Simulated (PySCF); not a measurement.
# NO2 (nitrogen dioxide): UPBE0/STO-3G

Aim: the energy change on altering one bond length of NO2 (nitrogen dioxide) at UPBE0/STO-3G, from 2 runs. 

The results are computed with PySCF 2.14.0.

19 further runs of the same task are left out: 11 that didn't finish, 8 set aside as unsound or not needed.

**Experimental background.**

Nitrogen dioxide is a bent molecule. In the gas phase, a compiled structure gives an N–O bond length of 1.188 ± 0.005 Å and an O–N–O angle of 134.10 ± 0.25° [4].

Its compiled enthalpy of formation from the elements, for the ideal gas at 0 K, is 8.59 ± 0.2 kcal/mol [1]. At 298 K, reference works give 34.23 ± 0.5 kJ/mol [2] and 7.93 kcal/mol [3]. The second of these is about 33 kJ/mol, so the two differ by roughly 1 kJ/mol, more than the uncertainty attached to the first. The molar heat capacity of the gas at constant volume is listed as 6.9 cal/(mol K) at room temperature [8].

The first adiabatic ionisation energy is 9.586 ± 0.002 eV [6] and the electron affinity 2.273 eV [7], both compiled values. The gas-phase proton affinity is tabulated as 591.0 kJ/mol [5]. For the oxygen 1s level, a compilation of gas-phase photoelectron data gives a binding energy of 541.3 eV [11].

The permanent electric dipole moment is listed as 0.316 × 10⁻¹⁸ esu cm, and the mean polarisability volume as 30.2 × 10⁻²⁵ cm³ [9].

In the near infrared, the ν₁+3ν₃ combination band of the main isotopologue, ¹⁶O¹⁴N¹⁶O, is centred at 5984.7 cm⁻¹, a value quoted from earlier work [10]. The same band of ¹⁸O¹⁴N¹⁸O was first observed at 5854 cm⁻¹, with a Fourier-transform spectrometer coupled to an optical cavity that lengthens the absorption path [10]. That measurement was made at room temperature on a gas mixture at a total pressure of 8.2 mbar, prepared by oxygen exchange between NO₂ and H₂¹⁸O [10]. Replacing both oxygen atoms thus lowers the band centre by about 131 cm⁻¹. Because of anharmonicity, both centres lie below the corresponding sums of harmonic wavenumbers.

Sources

[1] a printed reference work, on enthalpies of formation of small gas molecules
[2] a printed reference work, on thermodynamic properties of minerals and nitrogen compounds
[3] a printed reference work, on thermochemical properties of nickel, niobium and nitrogen compounds
[4] a printed reference work, on bond lengths and angles of inorganic molecules
[5] a printed reference work, on gas-phase proton affinities and ionisation energies
[6] a printed reference work, on ionisation energies of gas-phase atoms and small molecules
[7] a printed reference work, on electron affinities and ionization of atoms and molecules
[8] a printed reference work, on kinetic theory and specific heats of gases
[9] a printed reference work, on physical properties of adsorbate gases and vapors
[10] "Experimental observation of the ν1+3ν3 combination bands of 16O14N18O and 18O14N18O in the near infrared spectral region" (2024, doi:10.1016/j.heliyon.2024.e24853)
[11] a printed reference work, on core-level binding energies from photoelectron spectroscopy

The runs below aren't set against these values.

## 1. The molecule

The species is NO2 (3 atoms), meant as a doublet with charge 0. SMILES: `[O]N=O`. The coordinates come from a GFN2-xTB relaxation.

Bond lengths: O1–N2 1.181 Å, N2–O3 1.181 Å. Angles: O1–N2–O3 137.9°.

## 2. A single-point energy at UPBE0/STO-3G

calc.py

```python
from pyscf import gto, dft

mol = gto.Mole()
mol.atom = '''
O    0.201690  -1.092400  -0.004860
N   -0.247880  -0.008390  -0.136210
O    0.046180   1.100790   0.141070
'''
mol.verbose = 3
mol.charge = 0
mol.max_memory = 1860
mol.spin = 1
mol.basis = 'sto-3g'
mol.build()

myscf = dft.UKS(mol)
myscf.xc = 'pbe0'
myscf.conv_tol = 1e-10
myscf.grids.level = 5
myscf.kernel()
if not myscf.converged:
    myscf = myscf.newton().run(myscf.mo_coeff, myscf.mo_occ)

e_final = myscf.e_tot
print(f'total energy: {e_final:.8f} hartree')
```

On the command line:

```bash
$ OMP_NUM_THREADS=1 python calc.py
```

What it wrote:

```text
converged SCF energy = -202.063256825013  <S^2> = 0.75187997  2S+1 = 2.0018791
total energy: -202.06325683 hartree
```

It took 2.7 s on 1 thread of Arm Neoverse V1, shared host; peak memory 0.18 GiB.

## 3. The distorted shape

start.xyz

```xyz
3

O      1.010907    -3.043596     0.231567
N     -0.247880    -0.008390    -0.136210
O      0.046180     1.100790     0.141070
```

job.py

```python
from pyscf import gto, dft

mol = gto.Mole()
mol.atom = 'start.xyz'
mol.basis = 'sto-3g'
mol.verbose = 4
mol.charge = 0
mol.max_memory = 1860
mol.spin = 1
mol.build()

calc0 = dft.UKS(mol)
calc0.xc = 'pbe0'
calc0.grids.level = 5
calc0.conv_tol = 1e-10
calc0.kernel()
if not calc0.converged:
    calc0 = calc0.newton().run(calc0.mo_coeff, calc0.mo_occ)

e_tot = calc0.e_tot
print('E(%s) = %.9f' % ('PBE0', e_tot))
```

On the command line:

```bash
$ OMP_NUM_THREADS=1 python job.py
```

What it wrote:

```text
PySCF version 2.14.0

[INPUT] num. atoms = 3
[INPUT] num. electrons = 23
[INPUT] charge = 0
[INPUT] spin (= nelec alpha-beta = 2S) = 1
[INPUT] symmetry False subgroup None
[INPUT] Mole.unit = angstrom
[INPUT] Symbol           X                Y                Z      unit          X                Y                Z       unit  Magmom
[INPUT]  1 O      1.010907000000  -3.043596000000   0.231567000000 AA    1.910337367406  -5.751562873822   0.437598209487 Bohr   0.0
[INPUT]  2 N     -0.247880000000  -0.008390000000  -0.136210000000 AA   -0.468425311757  -0.015854802185  -0.257399595427 Bohr   0.0
[INPUT]  3 O      0.046180000000   1.100790000000   0.141070000000 AA    0.087267552432   2.080191620660   0.266583664392 Bohr   0.0

nuclear repulsion = 42.022222638467
number of shells = 9
number of NR pGTOs = 45
number of NR cGTOs = 15
basis = sto-3g
ecp = {}

******** <class 'pyscf.dft.uks.UKS'> ********
method = UKS
initial guess = minao
damping factor = 0
level_shift factor = 0
DIIS = <class 'pyscf.scf.diis.CDIIS'>
diis_start_cycle = 1
diis_space = 8
diis_damp = 0
SCF conv_tol = 1e-10
SCF conv_tol_grad = None
SCF max_cycles = 50
direct_scf = True
direct_scf_tol = 1e-13
number electrons alpha = 12  beta = 11
XC library pyscf.dft.libxc version 7.0.0
    S. Lehtola, C. Steigemann, M. J.T. Oliveira, and M. A.L. Marques.,  SoftwareX 7, 1–5 (2018)
XC functionals = pbe0
radial grids:
    Treutler-Ahlrichs [JCP 102, 346 (1995); DOI:10.1063/1.469408] (M4) radial grids

becke partition: Becke, JCP 88, 2547 (1988); DOI:10.1063/1.454033
pruning grids: <function nwchem_prune>
grids dens level: 5
symmetrized grids: False
atomic radii adjust function: <function treutler_atomic_radii_adjust>
small_rho_cutoff = 0
Set gradient conv threshold to 1e-05
tot grids = 128072
init E= -201.941812447996
[... the frontier-level lines of each cycle are left out ...]


cycle= 1 E= -201.444167237527  delta_E= 0.498  |g|= 0.238  |ddm|= 1.89


cycle= 2 E= -192.513494814507  delta_E= 8.93  |g|= 0.238  |ddm|= 4.71
cycle= 3 E= -199.467982132324  delta_E= -6.95  |g|= 0.74  |ddm|= 4.94
cycle= 4 E= -199.708036564043  delta_E= -0.24  |g|= 0.255  |ddm|= 0.421
cycle= 5 E= -201.460765764309  delta_E= -1.75  |g|= 0.169  |ddm|= 1.43
cycle= 6 E= -201.478194874625  delta_E= -0.0174  |g|= 0.133  |ddm|= 0.148
cycle= 7 E= -201.481127448054  delta_E= -0.00293  |g|= 0.14  |ddm|= 0.024
cycle= 8 E= -196.980100270199  delta_E=  4.5  |g|= 0.179  |ddm|= 3.18
cycle= 9 E= -197.089240929254  delta_E= -0.109  |g|= 0.584  |ddm|= 0.274
cycle= 10 E= -196.98114066153  delta_E= 0.108  |g|= 0.186  |ddm|= 0.263
[... cycles 11 to 32 left out ...]
cycle= 33 E= -201.992978140722  delta_E= -8.43e-10  |g|= 8.82e-06  |ddm|= 6.75e-05
cycle= 34 E= -201.992978141905  delta_E= -1.18e-09  |g|= 8.79e-06  |ddm|= 9.51e-05
cycle= 35 E= -201.99297814872  delta_E= -6.82e-09  |g|= 8.64e-06  |ddm|= 0.000554
cycle= 36 E= -201.992978237588  delta_E= -8.89e-08  |g|= 6.28e-06  |ddm|= 0.00858
cycle= 37 E= -201.99297831065  delta_E= -7.31e-08  |g|= 4.06e-06  |ddm|= 0.0128
cycle= 38 E= -201.992978312093  delta_E= -1.44e-09  |g|= 4.02e-06  |ddm|= 0.000456
cycle= 39 E= -201.992978312455  delta_E= -3.62e-10  |g|= 4.02e-06  |ddm|= 9.62e-05
cycle= 40 E= -201.992978312578  delta_E= -1.23e-10  |g|= 4.01e-06  |ddm|= 2.49e-05
cycle= 41 E= -201.992978312689  delta_E= -1.11e-10  |g|= 4.01e-06  |ddm|= 2.5e-05
cycle= 42 E= -201.992978312767  delta_E= -7.77e-11  |g|= 4.01e-06  |ddm|= 1.55e-05
Extra cycle  E= -201.992978312934  delta_E= -1.67e-10  |g|= 4.01e-06  |ddm|= 3.18e-05
converged SCF energy = -201.992978312934  <S^2> = 1.7502659  2S+1 = 2.8286152
E(PBE0) = -201.992978313
```

It took 8.4 s on 1 thread of Arm Neoverse V1, shared host; peak memory 0.18 GiB.

## 4. Outcome

Level: UPBE0/STO-3G.

| quantity | value |
| --- | --- |
| first shape: total energy | -202.06326 Eh |
| first shape: dipole moment | 0.08 D |
| first shape: HOMO energy (highest over α and β) | -4.12 eV |
| first shape: LUMO energy (lowest over α and β) | 0.62 eV |
| first shape: ⟨S²⟩ | 0.752 |
| distorted shape: total energy | -201.99298 Eh |
| distorted shape: dipole moment | 0.41 D |
| distorted shape: HOMO energy (highest over α and β) | -3.49 eV |
| distorted shape: LUMO energy (lowest over α and β) | 0.22 eV |
| distorted shape: ⟨S²⟩ | 1.750 |
| energy change with the O1–N2 bond stretched from 1.181 to 3.306 Å | 1.912 eV |

**Reading.** With the O1–N2 bond stretched from 1.181 to 3.306 Å the energy rises by 1.91 eV (44 kcal/mol). The first shape isn't relaxed at this level, so the change isn't measured from a minimum. The minimal basis adds a large error of its own. Mulliken charges (first shape) run from -0.07 on O1 to +0.13 on N2; they depend strongly on the basis. ⟨S²⟩ (distorted shape) is 1.75 where a pure doublet has 0.75: the reference is spin-contaminated.
